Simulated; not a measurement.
**Toluene (C₇H₈): vertical ionisation energy**

Aim: the vertical ionisation energy of toluene (C₇H₈), as cation minus neutral at the neutral's geometry, on several levels, and how well −ε(HOMO) stands in for it.

Method: unrestricted cation, the program's frozen cores in correlated methods; program: unnamed code, Gaussian basis.

Levels to be run: UKS PBE-D4/def2-TZVPP; UKS r2SCAN-D4/def2-TZVPP; UKS PBE0-D4/def2-TZVPP; UKS B3LYP-D4/def2-TZVPP; UKS wB97X-V/def2-TZVPP; UKS wB97M-V/def2-TZVPP; UKS B2PLYP/def2-TZVPP; UHF-CCSD(T)/def2-TZVPP; UHF-MP2/def2-QZVPP; extrapolation to the limit; then −ε(HOMO) from the neutral's earlier runs with LDA (SPW92), PBE-D4, revPBE-D4, BLYP-D4, r2SCAN-D4, B97M-V, PBE0-D4, B3LYP-D4, r2SCANh-D4, r2SCAN0-D4, HSE06-D4, BHLYP-D4, CAM-B3LYP-D4, LC-ωPBE, ωB97X-V, ωB97M-V.

## 1. Structure used throughout

The geometry comes from an earlier relaxation with PBE0-D4 in a triple-zeta def2 set; it is a stationary point, not always the lowest conformer.

SMILES `Cc1ccccc1`, 15 atoms, charge 0, spin multiplicity 1.

Atoms are counted from 1 here; the program's logs count them from 0.

Bond lengths: C1–C2 1.498 Å, C1–H8 1.091 Å, C1–H9 1.095 Å, C1–H10 1.092 Å, C2–C3 1.392 Å, C2–C7 1.392 Å, C3–C4 1.387 Å, C3–H11 1.085 Å, C4–C5 1.387 Å, C4–H12 1.084 Å, C5–C6 1.387 Å, C5–H13 1.084 Å, C6–C7 1.386 Å, C6–H14 1.084 Å, C7–H15 1.086 Å. Angles: C2–C1–H8 111.4°, C2–C1–H9 110.9°, C2–C1–H10 111.4°, H8–C1–H9 107.4°, H8–C1–H10 108.2°, H9–C1–H10 107.3°, C1–C2–C3 120.9°, C1–C2–C7 120.9°, C3–C2–C7 118.2°, C2–C3–C4 121.0°, C2–C3–H11 119.3°, C4–C3–H11 119.7°, C3–C4–C5 120.2°, C3–C4–H12 119.8°, C5–C4–H12 120.1°, C4–C5–C6 119.4°, C4–C5–H13 120.3°, C6–C5–H13 120.3° and more.

## 2. Cation, UKS PBE-D4/def2-TZVPP

File in.yaml:

```yaml
crystal:
  periodic: [false, false, false]
  atoms:
    - {symbol: C, position_ang: [-0.459439, -0.228384, 2.158252]}
    - {symbol: C, position_ang: [-0.162402, -0.084760, 0.696537]}
    - {symbol: C, position_ang: [0.608676, -1.030261, 0.027062]}
    - {symbol: C, position_ang: [0.909185, -0.884263, -1.318689]}
    - {symbol: C, position_ang: [0.439237, 0.214264, -2.022231]}
    - {symbol: C, position_ang: [-0.334012, 1.162018, -1.368482]}
    - {symbol: C, position_ang: [-0.631344, 1.010772, -0.023020]}
    - {symbol: H, position_ang: [-0.451713, -1.275838, 2.464949]}
    - {symbol: H, position_ang: [0.288708, 0.295161, 2.761814]}
    - {symbol: H, position_ang: [-1.434139, 0.194001, 2.409968]}
    - {symbol: H, position_ang: [0.977313, -1.895503, 0.569009]}
    - {symbol: H, position_ang: [1.510135, -1.634442, -1.820484]}
    - {symbol: H, position_ang: [0.669948, 0.328700, -3.075063]}
    - {symbol: H, position_ang: [-0.711336, 2.022416, -1.909828]}
    - {symbol: H, position_ang: [-1.240816, 1.755320, 0.479508]}
basis:
  gaussian: {orbitals: def2-TZVPP}
total_charge: 1
magnetization: {spin_polarized: true, initial_magnetization: 1}
hamiltonian: {xc: pbe, dispersion: d4}
```

Run with:

```sh
dft run in.yaml --threads 2 --pin off --events-out ev --progress --plain --max-ram 32768MiB --backend cuda --devices 0, --max-vram 18GiB
```

After this run come: Cation, UKS r2SCAN-D4/def2-TZVPP; Cation, UKS PBE0-D4/def2-TZVPP; Cation, UKS B3LYP-D4/def2-TZVPP; Cation, UKS wB97X-V/def2-TZVPP; Cation, UKS wB97M-V/def2-TZVPP; Cation, UKS B2PLYP (frozen core)/def2-TZVPP; Cation, UHF-CCSD(T)/def2-TZVPP; Cation, UHF-MP2/def2-QZVPP.

Q: Predict the results of all the runs planned. Wanted: ionisation energy, CCSD(T)/CBS; nearest functional by difference; nearest −ε(HOMO); −ε(HOMO) of PBE; T1 of the cation.

**Answer**, as computed:

| quantity | value |
| --- | --- |
| ionisation energy, CCSD(T)/CBS | 9.11 eV |
| nearest functional by difference | B2PLYP (-0.24 eV) |
| nearest −ε(HOMO) | ωB97X-V (-0.02 eV) |
| −ε(HOMO) of PBE | 5.98 eV |
| T1 of the cation | 0.028 |

**Reading.** Energy differences with functionals land within 0.36 eV of the reference. −ε(HOMO) of PBE misses by 3.1 eV, since self-interaction lifts the level. Among orbital estimates ωB97X-V comes nearest. Hartree-Fock falls 1.55 eV short, as the neutral has more correlation energy than the cation.

**Sources of the measured values.**

The standard enthalpy of formation of the gas is compiled as $50.00$ kJ/mol [1] and $50.4$ kJ/mol [2]; a third compilation has $11.950$ kcal/mol at $298.15$ K [3], which is the first value in other units. Reference works copy one another, so this agreement is no measure of accuracy. A static atomisation energy must first be lowered by the zero-point energy, roughly $3.5$ eV for toluene, before it is turned into an enthalpy of formation.

The first ionisation energy is compiled as $8.83$ eV [5] and $8.820$ eV [6]. Both match the well-known adiabatic threshold, so the cation should be relaxed in the calculation.

The positron binding energy is $173 \pm 5$ meV, found by energy-resolved annihilation in the gas from the shift of the C–H stretch resonance [4]. It tests a calculation of the positron bound to the molecule, including their correlation.

For the dipole moment, one compilation gives $0.37$ D in the gas [8], and a table of solvent properties gives $0.31$ D [9]. The second is doubtful as a gas-phase value, the usual one being about $0.38$ D.

The proton affinity is compiled as $794$ kJ/mol [12], which is high against the usual $784$ kJ/mol and unsuited to a close test.

The methyl protons have a compiled NMR shift of $2.35$ ppm [10] or $2.3$ ppm [11], equal within rounding. Such tabled shifts are normally measured in solution, so they are no close test of a calculation on the free molecule. Computed shieldings also need averaging over the three protons and a reference shielding.

The enthalpy of vaporisation, $33.18$ kJ/mol at the boiling point, $383.78$ K [7], involves the liquid and cannot be compared with a calculation on the molecule alone.

Sources

[1] a printed reference work, on standard thermodynamic data of inorganic and organic substances
[2] a printed reference work, on standard thermodynamic data of inorganic and organic substances
[3] a printed reference work, on heats and free energies of formation of compounds
[4] "Positron annihilation and binding in aromatic and other ring molecules" (2023, arXiv:2312.02779)
[5] a printed reference work, on atmospheric pressure photoionization in mass spectrometry
[6] a printed reference work, on ionisation energies of atoms and small molecules
[7] a printed reference work, on melting and boiling enthalpies of pure substances
[8] a printed reference work, on dipole moments of bonds and organic groups
[9] a printed reference work, on solvent evaporation and extraction for recycling nanomaterials
[10] a printed reference work, on organic acidities, proton shifts and infrared bands
[11] a printed reference work, on proton NMR shifts, units and azeotrope tables
[12] a printed reference work, on proton affinities in chemical ionization mass spectrometry

Timing: 28 of the runs behind this (inputs of 15 atoms) took 5.5 to 88 s of wall time each (median 9.3 s), on one NVIDIA H100 GPU, with 2 threads of AMD EPYC 7R13. Among them: wB97M-V/def2-TZVPP single point, 5.5 s; wB97X-V/def2-TZVPP single point, 8 s; BLYP-D4/def2-TZVPP single point, 9 s; B97M-V/def2-TZVPP single point, 12 s; B3LYP-D4/def2-TZVPP, 14 s; CCSD(T)/def2-TZVPP, 88 s. This isn't a like-for-like benchmark. The hosts and some GPUs were shared, so the times are rough. The program was a development build.
